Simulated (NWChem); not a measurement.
**CH4S (methanethiol): levels of theory compared**

We compute a comparison of 6 runs (HF/STO-3G, HF/3-21G, B3LYP/6-31G*, B3LYP/cc-pVTZ, M06-2X/cc-pVTZ) of CH4S (methanethiol). 

The results are computed with NWChem 7.3.0.

**Experimental background.**

The best-established values are the rotational constants of the main isotopologue, CH₃³²SH, from a global fit to the torsional states vₜ = 0, 1 and 2: A = 3.4279249 ± 0.0000017, B = 0.4320294 ± 0.0000032 and C = 0.4132203 ± 0.0000021 cm⁻¹ [1]. The work includes millimetre and submillimetre spectra of the gas, taken at room temperature and 20–40 µbar [1]. The constants belong to the rho-axis system, so calculated principal-axis values of A and B must be transformed before comparison; C is unaffected by that rotation.

The same fit gives the threefold term of the methyl torsional barrier as V₃ = 441.69136 ± 0.00024 cm⁻¹, and an earlier fit printed beside it is lower by about 0.25 cm⁻¹ [1]. A compiled value is 443.029 ± 0.07 cm⁻¹ [2]. These differences exceed the fitting errors, perhaps because V₃ depends on the other terms in the torsional model.

Reference works give a first ionisation potential of 9.440 ± 0.005 eV [3], a proton affinity of 773.4 kJ/mol [6] and a total dipole moment of 1.52 D [7]. The standard enthalpy of formation of the gas is listed as −22.34 [4] and −22.3 kJ/mol [5], which agree within rounding. Relative to a static calculation, zero-point motion lowers the proton affinity by roughly 20 kJ/mol and normally leaves B and C slightly below their equilibrium values.

The compiled bond lengths are old microwave results: C–S 1.8170 ± 0.0002 Å and S–H 1.3298 ± 0.004 Å [9]. The narrow C–S uncertainty does not cover the difference between effective and equilibrium structures. The C–H length of 1.1045 ± 0.002 Å [9] is doubtful, being longer than is usual for a methyl C–H bond. Also doubtful for the free molecule is the methyl proton shift of 2.00 ppm [8], since such shifts are commonly tabulated for solutions.

Sources

[1] "Rotational spectroscopy of methyl mercaptan CH$_3$$^{32}$SH at millimeter and submillimeter wavelengths" (2019, arXiv:1908.07790)
[2] a printed reference work, on internal rotation barriers of small gas-phase molecules
[3] a printed reference work, on ionization potentials of molecular species
[4] a printed reference work, on thermodynamic data of sulfur compounds
[5] a printed reference work, on standard thermodynamic properties of carbon compounds
[6] a printed reference work, on gas-phase proton affinities of small molecules
[7] a printed reference work, on selected electric dipole moments of small molecules
[8] a printed reference work, on organic acidities, proton shifts and infrared bands
[9] a printed reference work, on bond lengths and angles of small carbon compounds

This is context; the session makes no direct comparison.

**1. The system as given**

CH4S: 6 atoms, total charge 0, spin state singlet. As SMILES, `CS`. The shape is that of a PBE0-D4/def2-TZVP optimisation.

Bond lengths: C1–S2 1.806 Å, C1–H3 1.089 Å, C1–H4 1.090 Å, C1–H5 1.089 Å, S2–H6 1.342 Å. Angles: C1–S2–H6 97.1°, S2–C1–H3 111.5°, S2–C1–H4 106.2°, S2–C1–H5 111.5°, H3–C1–H4 108.6°, H3–C1–H5 110.3°, H4–C1–H5 108.6°.

**2. Energy and gradient at HF/STO-3G (run 1)**

ch4s.nw

```
start ch4s
memory 2200 mb
charge 0
geometry units angstroms noautosym nocenter noautoz
 C     -0.144730    -0.282510    -0.375110
 S      0.565000     0.041950     1.253720
 H     -1.183620     0.040360    -0.430010
 H     -0.109440    -1.363350    -0.511920
 H      0.439040     0.186520    -1.166170
 H      0.433740     1.377050     1.229490
end
basis spherical bse
 * library STO-3G
end
scf
 thresh 1e-08
 maxiter 80
 print medium
end
task scf gradient
```

The run is started by

```
$ nwchem ch4s.nw > ch4s.out
```

Log:

```text
[...]
  functions       =    18
[...]
  wavefunction    = RHF
[...]
         Total SCF energy =   -432.895478822282
      One-electron energy =   -712.471956303804
      Two-electron energy =    223.041323626634
 Nuclear repulsion energy =     56.535153854888
        Time for solution =      0.3s
[...]
                         RHF ENERGY GRADIENTS
    atom               coordinates                        gradient
                 x          y          z           x          y          z
   1 C      -0.273500  -0.533866  -0.708855   -0.005065   0.002002  -0.010767
   2 S       1.067695   0.079274   2.369187    0.000943  -0.006481   0.000792
   3 H      -2.236717   0.076269  -0.812601   -0.003128   0.000220   0.003752
   4 H      -0.206812  -2.576358  -0.967389    0.001945  -0.004874   0.003319
   5 H       0.829665   0.352472  -2.203742    0.004797   0.000934   0.000157
   6 H       0.819650   2.602247   2.323399    0.000508   0.008198   0.002747
[...]
```

Wall time 1 s (1 thread of AMD EPYC 7B13 (Zen 3), shared host); peak memory 0.1 GiB.

**3. Energy and forces at HF/3-21G (run 2)**

calc.nw

```
start calc
memory stack 880 mb heap 220 mb global 1100 mb
geometry units angstroms noautosym nocenter noautoz
C       -0.144730      -0.282510      -0.375110
S        0.565000       0.041950       1.253720
H       -1.183620       0.040360      -0.430010
H       -0.109440      -1.363350      -0.511920
H        0.439040       0.186520      -1.166170
H        0.433740       1.377050       1.229490
end
basis spherical bse
* library 3-21G
end
scf
thresh 1e-08
maxiter 80
end
task scf gradient
```

The run is started by

```
$ nwchem calc.nw > calc.out
```

Log:

```text
[...]
  functions       =    30
[...]
  wavefunction    = RHF
[...]
         Total SCF energy =   -435.523259845238
      One-electron energy =   -712.814758239835
      Two-electron energy =    220.756344539708
 Nuclear repulsion energy =     56.535153854888
        Time for solution =      0.4s
[...]
                         RHF ENERGY GRADIENTS
    atom               coordinates                        gradient
                 x          y          z           x          y          z
   1 C      -0.273500  -0.533866  -0.708855    0.015226   0.012604   0.036065
   2 S       1.067695   0.079274   2.369187   -0.012105  -0.004059  -0.027488
   3 H      -2.236717   0.076269  -0.812601   -0.007319   0.001655  -0.000441
   4 H      -0.206812  -2.576358  -0.967389    0.000808  -0.007346   0.000323
   5 H       0.829665   0.352472  -2.203742    0.004164   0.002689  -0.005651
   6 H       0.819650   2.602247   2.323399   -0.000774  -0.005544  -0.002808
[...]
```

Run time: 1.1 s. Hardware: 1 thread of AMD EPYC 7B13 (Zen 3), shared host; peak memory 0.099 GiB.

Run 3 isn't shown in full; the table further down has it.

**4. Energy and gradient at B3LYP/6-31G(d) (spherical functions) (run 4)**

struct.nw

```
start struct
title "CH4S"
memory 2200 mb

geometry units atomic noautosym nocenter noautoz
  C  -0.27350006 -0.53386653 -0.70885517
  S   1.06769526  0.07927401  2.36918744
  H  -2.23671764  0.07626935 -0.81260113
  H  -0.20681163 -2.57635811 -0.96738860
  H   0.82966536  0.35247172 -2.20374191
  H   0.81964981  2.60224736  2.32339937
end

basis spherical bse
  * library 6-31G*
end

dft
  xc b3lyp
  mult 1
  grid xfine
  convergence energy 1e-08
  maxiter 100
  mulliken
  print low
end

task dft gradient
```

The run is started by

```
$ nwchem struct.nw > struct.out
```

Log:

```text
[...]
 d= 0,ls=0.0,diis     1   -438.6692618191 -4.95D+02  1.34D-02  1.95D-01     1.2
[...]
 d= 0,ls=0.0,diis     8   -438.6943496757 -7.18D-10  3.90D-06  1.78D-08     7.2
         Total DFT energy =     -438.694349675702
      One electron energy =     -715.816510970606
           Coulomb energy =      253.223117613833
    Exchange-Corr. energy =      -32.636106054329
 Nuclear repulsion energy =       56.535149735400
[...]
      Total Density - Mulliken Population Analysis
     ---------------------------------------------
    Atom       Charge   Shell Charges
 -----------   ------   -------------------------------------------------------
    1 C    6     6.58   2.00  0.67  2.10  0.69  1.08  0.04
    2 S   16    16.08   2.00  2.00  5.97  1.36  3.04  0.50  1.15  0.06
    3 H    1     0.81   0.52  0.29
    4 H    1     0.81   0.52  0.29
    5 H    1     0.81   0.52  0.29
    6 H    1     0.90   0.51  0.39
[...]
                         DFT ENERGY GRADIENTS
    atom               coordinates                        gradient
                 x          y          z           x          y          z
   1 C      -0.273500  -0.533867  -0.708855    0.002644   0.001715   0.006168
   2 S       1.067695   0.079274   2.369187   -0.004951   0.002158  -0.010485
   3 H      -2.236718   0.076269  -0.812601    0.002324  -0.000511   0.001125
   4 H      -0.206812  -2.576358  -0.967389    0.000268   0.001901   0.000969
   5 H       0.829665   0.352472  -2.203742   -0.000588  -0.000774   0.002445
   6 H       0.819650   2.602247   2.323399    0.000304  -0.004489  -0.000222
 Task  times  cpu:        9.4s     wall:        9.4s
 Total times  cpu:        9.4s     wall:        9.4s
```

Wall time 10 s (1 thread of AMD EPYC 7B13 (Zen 3), shared host); peak memory 0.13 GiB.

Run 5 isn't shown in full; the table further down has it.

**5. Energy and forces at M06-2X/cc-pVTZ (run 6)**

ch4s.nw

```
start ch4s
title "CH4S M06-2X"
memory 2200 mb
geometry units angstroms noautosym nocenter noautoz
  C     -0.144730    -0.282510    -0.375110
  S      0.565000     0.041950     1.253720
  H     -1.183620     0.040360    -0.430010
  H     -0.109440    -1.363350    -0.511920
  H      0.439040     0.186520    -1.166170
  H      0.433740     1.377050     1.229490
end
basis spherical bse
  * library cc-pVTZ
end
dft
  xc m06-2x
  grid fine
  convergence energy 1e-08
  maxiter 100
  mulliken
end
task dft gradient
```

The run is started by

```
$ nwchem ch4s.nw > ch4s.out
```

Log:

```text
[...]
          Wavefunction type:  closed shell.
          No. of atoms     :     6
          No. of electrons :    26
[...]
          Charge           :     0
          Spin multiplicity:     1
[...]
          AO basis - number of functions:   120
[...]
              XC Information
              --------------
                       M06-2X Method XC Functional
                     Hartree-Fock (Exact) Exchange  0.540
                        M06-2X Exchange Functional  1.000
                      M06-2X Correlation Potential  1.000
[...]
 d= 0,ls=0.0,diis     1   -438.6688046769 -4.95D+02  2.79D-03  2.61D-01     5.8
[...]
 d= 0,ls=0.0,diis     8   -438.6887664359 -3.27D-09  6.03D-07  1.86D-08    36.3
         Total DFT energy =     -438.688766435902
      One electron energy =     -715.839863251917
           Coulomb energy =      253.170021303996
    Exchange-Corr. energy =      -32.554078342869
 Nuclear repulsion energy =       56.535153854888
[...]
      Total Density - Mulliken Population Analysis
     ---------------------------------------------
    Atom       Charge   Shell Charges
 -----------   ------   -------------------------------------------------------
    1 C    6     6.31   1.97  0.17  0.80  0.38  0.85  1.50  0.57  0.01  0.04  0.00
    2 S   16    16.17   2.00  1.83  0.22  1.14  0.63  5.81  0.88  2.34  1.18  0.03  0.07  0.01
    3 H    1     0.88   0.28  0.47  0.10  0.01  0.02  0.00
    4 H    1     0.88   0.27  0.48  0.10  0.01  0.02  0.00
    5 H    1     0.88   0.28  0.47  0.10  0.01  0.02  0.00
    6 H    1     0.89   0.25  0.48  0.13  0.01  0.03  0.00
[...]
  wavefunction    = closed shell
                         DFT ENERGY GRADIENTS
    atom               coordinates                        gradient
                 x          y          z           x          y          z
   1 C      -0.273500  -0.533866  -0.708855    0.002239   0.001402   0.005213
   2 S       1.067695   0.079274   2.369187   -0.001242  -0.002071  -0.003149
   3 H      -2.236717   0.076269  -0.812601   -0.002043   0.000449  -0.000211
   4 H      -0.206812  -2.576358  -0.967389    0.000050  -0.001924  -0.000272
   5 H       0.829665   0.352472  -2.203742    0.001099   0.000732  -0.001637
   6 H       0.819650   2.602247   2.323399   -0.000102   0.001413   0.000056
[...]
```

Wall time 59 s (1 thread of AMD EPYC 7B13 (Zen 3), shared host); peak memory 0.13 GiB.

**6. Overview of the runs**

| run | level | Cartesian functions | iteration cap | energy (Eh) | dipole moment (D) | HOMO energy (eV) | LUMO energy (eV) | wall time |
| --- | --- | --- | --- | --- | --- | --- | --- | --- |
| 1 | HF/STO-3G | no | 80 | -432.895479 | 0.98 | -7.05 | 12.59 | 1 s |
| 2 | HF/3-21G | no | 80 | -435.523260 | 1.99 | -9.86 | 5.27 | 1.1 s |
| 3 | B3LYP/6-31G* (Cartesian functions) | yes | 100 | -438.697960 | – | – | – | 11 s |
| 4 | B3LYP/6-31G* (spherical functions) | no | 100 | -438.694350 | – | – | – | 10 s |
| 5 | B3LYP/cc-pVTZ | no | 100 | -438.755536 | 1.53 | -6.54 | 0.23 | 53 s |
| 6 | M06-2X/cc-pVTZ | no | 100 | -438.688766 | 1.55 | -7.99 | 1.30 | 59 s |

**7. Outcome**

| quantity | value |
| --- | --- |
| run 6: total energy | -438.68877 Eh |
| run 6: dipole moment | 1.55 D |
| run 6: HOMO energy | -7.99 eV |
| run 6: LUMO energy | 1.30 eV |
| run 6: HOMO–LUMO gap | 9.29 eV |
| run 6: largest force on an atom | 0.301 eV/Å |

**Reading.** Over runs 1, 2, 5, 6 the dipole moment (its size) runs from 0.98 D (HF/STO-3G) to 1.99 D (HF/3-21G). Over runs 1, 2, 5, 6 the HOMO–LUMO gap runs from 6.77 eV (B3LYP/cc-pVTZ) to 19.64 eV (HF/STO-3G). The two ends differ in method and basis. Totals of different functionals can't be ranked against each other. In run 1 the basis is minimal, so the values are rough. All runs together took 2.2 min, the longest 59 s.
